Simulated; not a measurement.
**Lutetium, hcp under PBE: structure, energy and stiffness**

Aim: take lutetium in the hcp structure, relax it, solve it on a dense k-mesh, switch on spin-orbit coupling, then scale the cell to 7 volumes from 88 to 112 % of the relaxed one and try a fit of the equation of state. The k-meshes are 10×10×6 for the relaxation; 17×17×10 for the dense run; 10×10×6 for spin-orbit coupling; 17×17×10 for the volumes. The starting cell is the deposited one, from the Crystallography Open Database.

Method: DFT PBE, plane waves (420 eV) with PAW, scalar-relativistic.

## 1. The system as given

The structure is hexagonal, space group P6_3/mmc (No. 194). The conventional cell has a = 3.503 Å, b = 3.503 Å, c = 5.551 Å, α = 90.00°, β = 90.00°, γ = 120.00°. Around Lu (site symmetry -6m2) lie 12 Lu at 3.43 to 3.50 Å.

As a file:

```
CELL_PARAMETERS angstrom
3.50310 0.00000 0.00000
-1.75155 3.03377 0.00000
0.00000 0.00000 5.55090
ATOMIC_POSITIONS crystal
Lu 0.33333 0.66667 0.25000
Lu 0.66667 0.33333 0.75000
```

## 2. Geometry optimisation

input.yaml

```yaml
crystal:
  lattice:
    - [3.5030984446, 0.0, 0.0]
    - [-1.7515492223, 3.033772245, 0.0]
    - [0.0, 0.0, 5.5509]
  atoms:
    - { symbol: Lu, position: [0.3333333333, 0.6666666667, 0.25] }
    - { symbol: Lu, position: [0.6666666667, 0.3333333333, 0.75] }
hamiltonian:
  xc: pbe
  pseudopotentials:
    kind: paw
    paw:
      Lu: "pseudopotentials/Lu.paw"
basis:
  ecutwfc: 420
  fft_grid_basis: typed
kpoints:
  mp_grid: { grid: [10, 10, 6], shift: [0, 0, 0] }
magnetization:
  spin_polarized: false
scf:
  occupations: { method: fermi_dirac, width: 0.1 }
relax:
  max_steps: 60
  f_tol: 0.01
  cell: {}
```

Further steps of the session: Single point on a dense mesh; With spin-orbit coupling; At 88 % of the relaxed volume; At 92 % of the relaxed volume; At 96 % of the relaxed volume; At 100 % of the relaxed volume; At 104 % of the relaxed volume; At 108 % of the relaxed volume; At 112 % of the relaxed volume.

What does the calculation give? Wanted: space group; conventional cell; volume; shortest distance; gap on the mesh; V₀, B₀, B₀′.

**Answer**, as computed:

| quantity | value |
| --- | --- |
| space group (spins left aside) | P6_3/mmc (No. 194) |
| conventional cell | a = 3.507 Å, c = 5.477 Å (c/a = 1.562) |
| volume | 29.171 Å³/atom |
| shortest distance | 3.406 Å |
| against the deposited volume | -1.1 % (29.496 Å³/atom) |
| gap on the mesh | none (levels filled in part) |
| V₀, B₀, B₀′ | 29.089 Å³/atom, 46 GPa, 3.4 |

What this shows: The relaxed volume lies 1.1 % below the deposited cell. Part of the miss is zero-point motion and any thermal expansion in the deposited cell. No gap shows: it is a metal or semimetal at this level. Totals with and without spin-orbit coupling (-17.1 eV/atom apart) can't be read as binding, since the two-component data shift the zero of energy. The fitted modulus is 46 GPa; letting shape and positions relax at each volume could only lower it.

**Sources of the measured values.**

The values below are compiled ones from reference works and refer to bulk metal. The hcp phase is the stable form of lutetium at ambient pressure.

At 297 K the lattice constants are a = 3.5052 Å and c = 5.5494 Å [1], so the axial ratio lies below the ideal value for close-packed spheres. Thermal expansion, much stronger along c than along a, and zero-point motion make this cell larger than a static one, by roughly 0.3 % in mean length.

The density is given as 9.842 g/cm³ [3], as 9.84 g/cm³ [4], and as 9.842 g/cm³ at 20 °C [5]. These figures differ only in rounding, and they match the density implied by the cell. Because reference works often copy one another, the agreement is not independent confirmation.

The standard entropy at 298 K is 51.0 J/(mol K) [6]. The 4f shell of lutetium is full, so this entropy contains no contribution from disordered 4f moments. The standard enthalpy of sublimation to gaseous atoms is 427.6 kJ/mol [7].

The bulk modulus at room temperature is 47.6 GPa [2].

Lutetium readily dissolves hydrogen, which expands the lattice, so measured values depend on the purity of the metal. The compiled values suit a general comparison with calculation better than a fine test.

Sources

[1] a printed reference work, on crystal structure data of rare earth metals
[2] a printed reference work, on magnetic and structural properties of rare earth metals
[3] a printed reference work, on physical and magnetic constants of rare-earth metals
[4] a printed reference work, on magnetic properties of rare earth metals
[5] a printed reference work, on unit conversions and physical properties of metals
[6] a printed reference work, on thermodynamic properties of rare-earth metals
[7] a printed reference work, on standard thermodynamic properties of inorganic substances

Cost: 10 timed runs behind this (inputs of 2 atoms) needed 20 to 43 s of wall time each (median 32 s), on one thread (processor not recorded). Among them: PBE relaxation, 28 s; PBE equation of state (7 runs), 20 to 43 s each. The times give a sense of scale, and aren't a controlled comparison. The program was a development build.
